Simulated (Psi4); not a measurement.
# doublet [S2]+ at 3 levels

Wanted: a comparison of 3 runs (UCAM-B3LYP/cc-pVTZ, UTPSSh/cc-pVTZ, UOMP2/cc-pVTZ) of doublet [S2]+. 

Program for the calculation: Psi4 1.11.

**What is known from experiment.**

Reference works put the equilibrium bond length of gaseous S₂ at 1.889 Å [7] and, rounded, 1.89 Å [8]. The harmonic stretching constant is 725.68 cm⁻¹ for ³²S₂ [7], with 725.6 cm⁻¹ also tabulated [8]; both are harmonic constants, not observed fundamentals. For dissociation into two sulfur atoms, compilations give 102.6 kcal/mol at 298 K [4], a figure that recurs as the S–S bond energy [5], and a D₀ of 4.38 eV [6]. D₀ is counted from the lowest vibrational level to ground-state atoms. A well depth calculated without spin-orbit coupling should therefore exceed it by about 0.09 eV, half from zero-point energy and half from the spin-orbit splitting of the atoms. The compiled enthalpy of formation of the gas is 30.80 ± 0.2 kcal/mol at 0 K [1] and 31.02 kcal/mol at 298.15 K, the latter relative to rhombic sulfur [2]; a third table has 129.03 kJ/mol [3], which falls between them. These enthalpies involve the solid element as well as the molecule, so the dissociation energy is the more direct comparison for a molecular calculation.

The first ionisation energy is compiled as 9.36 eV [9] and 9.4 eV [8], while a photoelectron value of 9.38 eV is quoted from earlier work [10]. The compiled electron affinity is 1.66 eV [11]. Double ionisation was measured by electron-ion coincidence spectroscopy on an effusive vapour from heated HgS, with ion selection used to exclude mercury contamination [10]. Spectra taken at photon energies of 40.81 and 90 eV were very similar and place vertical double ionisation at 27.3 ± 0.8 eV, leading to the ¹Σg⁺ state formed by removing the two outermost πg electrons [10]. By comparison with calculations, the next two dication states were assigned as 1 ³Σu⁺, a weak shoulder with an energy of 28.8 ± 0.8 eV, and 1 ³Δu, a stronger peak near 30.0 ± 0.8 eV [10]. In the charge-separated channel, which yields S⁺ + S⁺, the most prominent feature lies at 30.9 ± 0.8 eV and was identified as 1 ³Πg [10]. The error ranges of neighbouring dication states overlap.

Sources

[1] a printed reference work, on enthalpies of formation of small gas molecules
[2] a printed reference work, on heats and free energies of formation of compounds
[3] a printed reference work, on thermochemical and exergy tables of inorganic chemicals
[4] a printed reference work, on bond dissociation energies of gaseous molecules
[5] a printed reference work, on lone pairs, electronegativity and diatomic bond energies
[6] a printed reference work, on spectroscopic constants of diatomic molecules
[7] a printed reference work, on spectroscopic constants of diatomic molecules
[8] a printed reference work, on atomic polarizabilities and spectroscopic constants of diatomic molecules
[9] a printed reference work, on ionic radii, ionisation potentials and electron affinities
[10] "An experimental and theoretical characterization of the electronic structure of doubly ionised disulfur" (2022, doi:10.1038/s41598-022-16327-8)
[11] a printed reference work, on molecular dipole moments, polarizabilities and electron affinities

This is context; the session makes no direct comparison.

### Step 1. The system as given

[S2]+: 2 atoms, total charge +1, spin state doublet. SMILES of the parent species: `S=S`. The bond length is the one measured for the parent species. That shape belongs to the parent species and isn't relaxed for this state.

Bond lengths: S1–S2 1.889 Å.

### Step 2. A single-point energy at UCAM-B3LYP/cc-pVTZ (run 1)

Contents of job.in:

```
memory 1600 MB

molecule m {
  1 2
  S      0.000000     0.000000     0.000000
  S      0.000000     0.000000     1.889200
  symmetry c1
}

set {
  basis cc-pVTZ
  reference uks
  puream true
  e_convergence 1e-09
  d_convergence 1e-08
  scf_type pk
  dft_radial_points 99
  dft_spherical_points 590
  maxiter 100
}

e_tot, wfn = energy('cam-b3lyp', return_wfn=True)
oeprop(wfn, 'WIBERG_LOWDIN_INDICES', 'MAYER_INDICES', 'LOWDIN_CHARGES', title='CAM-B3LYP')
```

On the command line:

```console
psi4 job.in job.out -n 1
```

job.out:

```text
[...]
  Running in c1 symmetry.
[...]
  Nuclear repulsion =   71.707265472962106
[...]
  Multiplicity = 2
[...]
  Nalpha       = 16
  Nbeta        = 15
[...]
    Number of basis functions: 68
[...]
   @UKS iter   1:  -796.05177577782422    8.66346e-02   2.66241e-03 ADIIS/DIIS
[...]
   @UKS iter   9:  -796.06464217465009   -5.00222e-12   3.32951e-09 DIIS
[...]
   @S^2 Observed:                7.565802955E-01
[...]
  @UKS Final Energy:  -796.06464217465009
   => Energetics <=
    Nuclear Repulsion Energy =             71.7072654729621064
    One-Electron Energy =               -1232.1034692688647283
    Two-Electron Energy =                 403.3877904948103037
    DFT Exchange-Correlation Energy =     -39.0562288735576999
    Empirical Dispersion Energy =           0.0000000000000000
    VV10 Nonlocal Energy =                  0.0000000000000000
    Total Energy =                       -796.0646421746500891
  UHF NO Occupations:
  HONO-2 :   14  A 1.9993661
  HONO-1 :   15  A 1.9978996
[...]
 Multipole Moments:
 ------------------------------------------------------------------------------------
     Multipole            Electronic (a.u.)      Nuclear  (a.u.)        Total (a.u.)
 ------------------------------------------------------------------------------------
 L = 1.  Multiply by 2.5417464519 to convert [e a0] to [Debye]
 Dipole X            :         -0.0000000            0.0000000           -0.0000000
 Dipole Y            :          0.0000000            0.0000000            0.0000000
 Dipole Z            :         -0.0000000            0.0000000           -0.0000000
 Magnitude           :                                                    0.0000000
[...]
```

Wall time 25 s (1 thread of Intel Xeon Platinum 8259CL at 2.50GHz (Skylake/Cascade Lake), shared host); peak memory 0.66 GiB.

### Step 3. Energy and forces at UTPSSh/cc-pVTZ (run 2)

Contents of job.dat:

```
memory 1.6 GB

molecule system {
  1 2
  S
  S 1 1.8892
  units angstrom
  symmetry c1
  no_reorient
  no_com
}

set {
  basis                cc-pVTZ
  reference            uks
  puream               true
  e_convergence        1e-09
  d_convergence        1e-08
  scf_type             pk
  dft_radial_points    99
  dft_spherical_points 590
  maxiter              100
}

e_tot, wfn = gradient("tpssh", return_wfn=True)
oeprop(wfn, "MULLIKEN_CHARGES", "WIBERG_LOWDIN_INDICES", "MAYER_INDICES", title="TPSSH")
print_variables()
```

On the command line:

```console
psi4 -n 1 job.dat job.out
```

job.out:

```text
[...]
  Running in c1 symmetry.
[...]
  Nuclear repulsion =   71.707265472962106
[...]
  Multiplicity = 2
[...]
  Nalpha       = 16
  Nbeta        = 15
[...]
    Number of basis functions: 68
[...]
   @UKS iter   1:  -796.07653616055632    1.79840e-01   2.90822e-03 ADIIS/DIIS
[...]
   @UKS iter   9:  -796.08582371516502   -1.93268e-12   2.07040e-09 DIIS
[...]
   @S^2 Observed:                7.552060397E-01
[...]
  @UKS Final Energy:  -796.08582371516502
   => Energetics <=
    Nuclear Repulsion Energy =             71.7072654729621064
    One-Electron Energy =               -1232.1681669886781947
    Two-Electron Energy =                 410.4232202755376306
    DFT Exchange-Correlation Energy =     -46.0481424749864985
    Empirical Dispersion Energy =           0.0000000000000000
    VV10 Nonlocal Energy =                  0.0000000000000000
    Total Energy =                       -796.0858237151650201
  UHF NO Occupations:
  HONO-2 :   14  A 1.9993496
  HONO-1 :   15  A 1.9987571
[...]
  -Total Gradient:
     Atom            X                  Y                   Z
    ------   -----------------  -----------------  -----------------
       1        0.000000000000     0.000000000000    -0.040219377701
       2        0.000000000000     0.000000000000     0.040219377700
[...]
  Mulliken Charges: (a.u.)
   Center  Symbol    Alpha    Beta     Spin     Total
       1     S     8.00000  7.50000  0.50000  0.50000
       2     S     8.00000  7.50000  0.50000  0.50000
   Total alpha = 16.00000, Total beta = 15.00000, Total charge =  1.00000
  Mayer Bond Indices:
  Total Bond Index:
  Irrep: 1 Size: 2 x 2
                 1                   2
[...]
```

Run time: 45 s. Hardware: 1 thread of Intel Xeon Platinum 8259CL at 2.50GHz (Skylake/Cascade Lake), shared host; peak memory 0.94 GiB.

### Step 4. The energy at UOMP2/cc-pVTZ (density fitting for correlation) (run 3)

Contents of run_ase.py:

```python
import numpy as np
from ase.calculators.psi4 import Psi4
from ase import Atoms

a = Atoms(['S', 'S'], positions=[
    [0.000000, 0.000000, 0.000000],
    [0.000000, 0.000000, 1.889200],
])
calc = Psi4(atoms=a, method='omp2', basis='cc-pVTZ', memory='1600MB', num_threads=1, charge=1, multiplicity=2, label='s2', reference='uhf')
calc.psi4.set_options({'puream': True, 'e_convergence': 1e-09, 'd_convergence': 1e-08, 'scf_type': 'pk', 'num_frozen_docc': 10, 'maxiter': 100})
a.calc = calc

print(f'energy: {a.get_potential_energy():.6f} eV')
```

On the command line:

```console
python run_ase.py
```

s2.dat:

```text
[...]
  Running in c1 symmetry.
[...]
  Nuclear repulsion =   71.707265472962106
[...]
  Multiplicity = 2
[...]
  Nalpha       = 16
  Nbeta        = 15
[...]
    Number of basis functions: 68
[...]
   @UHF iter   1:  -794.70551821564459   -3.83127e-02   3.19291e-03 ADIIS/DIIS
[...]
   @UHF iter  11:  -794.74707320671064   -4.09273e-12   3.02658e-09 DIIS
[...]
   @S^2 Observed:                7.779104089E-01
[...]
  @UHF Final Energy:  -794.74707320671064
   => Energetics <=
    Nuclear Repulsion Energy =             71.7072654729621064
    One-Electron Energy =               -1231.6827858414130787
    Two-Electron Energy =                 365.2284471617404620
    Total Energy =                       -794.7470732067106383
  UHF NO Occupations:
  HONO-2 :   14  A 1.9974156
  HONO-1 :   15  A 1.9908352
  HONO-0 :   16  A 1.0000000
  LUNO+0 :   17  A 0.0091648
  LUNO+1 :   18  A 0.0025844
[...]
	Warning: cc_lambda option is changed to TRUE
	For this residual convergence, default PCG convergence is:     1.00e-07
[...]
	DF-SCS-MP2 Total Energy (a.u.)     :  -795.06400432657426
	DF-SOS-MP2 Total Energy (a.u.)     :  -795.06116950507112
[...]
	DF-SCS-OMP2 Total Energy (a.u.)    :  -795.07224750677017
	DF-SOS-OMP2 Total Energy (a.u.)    :  -795.04312732875178
	DF-SCS(N)-OMP2 Total Energy (a.u.) :  -794.89024331233657
[...]
	DF-OMP2 Total Energy (a.u.)        :  -795.07938143674039
[...]
```

Standard output:

```text
energy: -21635.211968 eV
```

Wall time 22 s (1 thread of Intel Xeon Platinum 8259CL at 2.50GHz (Skylake/Cascade Lake), shared host); peak memory 0.46 GiB.

### Step 5. Overview of the runs

```
run                                            level      task                 properties  energy (Eh)  HOMO energy (eV)  LUMO energy (eV)   ⟨S²⟩  wall time
  1                               UCAM-B3LYP/cc-pVTZ    energy    (wiberg, mayer, lowdin)  -796.064642            -15.96            -11.11  0.757       25 s
  2                                   UTPSSh/cc-pVTZ  gradient  (mulliken, wiberg, mayer)  -796.085824            -13.99            -12.83  0.755       45 s
  3  UOMP2/cc-pVTZ (density fitting for correlation)    energy                          –  -795.079381            -18.05             -8.73  0.778       22 s
```

### Step 6. Summary of results

```
                                                         quantity          value
                                              run 3: total energy  -795.07938 Eh
run 3: HOMO energy (Hartree–Fock orbitals) (highest over α and β)      -18.05 eV
 run 3: LUMO energy (Hartree–Fock orbitals) (lowest over α and β)       -8.73 eV
              run 3: correlation energy (10 core orbitals frozen)     -332.3 mEh
                         run 3: ⟨S²⟩ of the reference determinant          0.778
```

Totals of different functionals can't be ranked against each other. All runs together took 92 s, the longest 45 s.
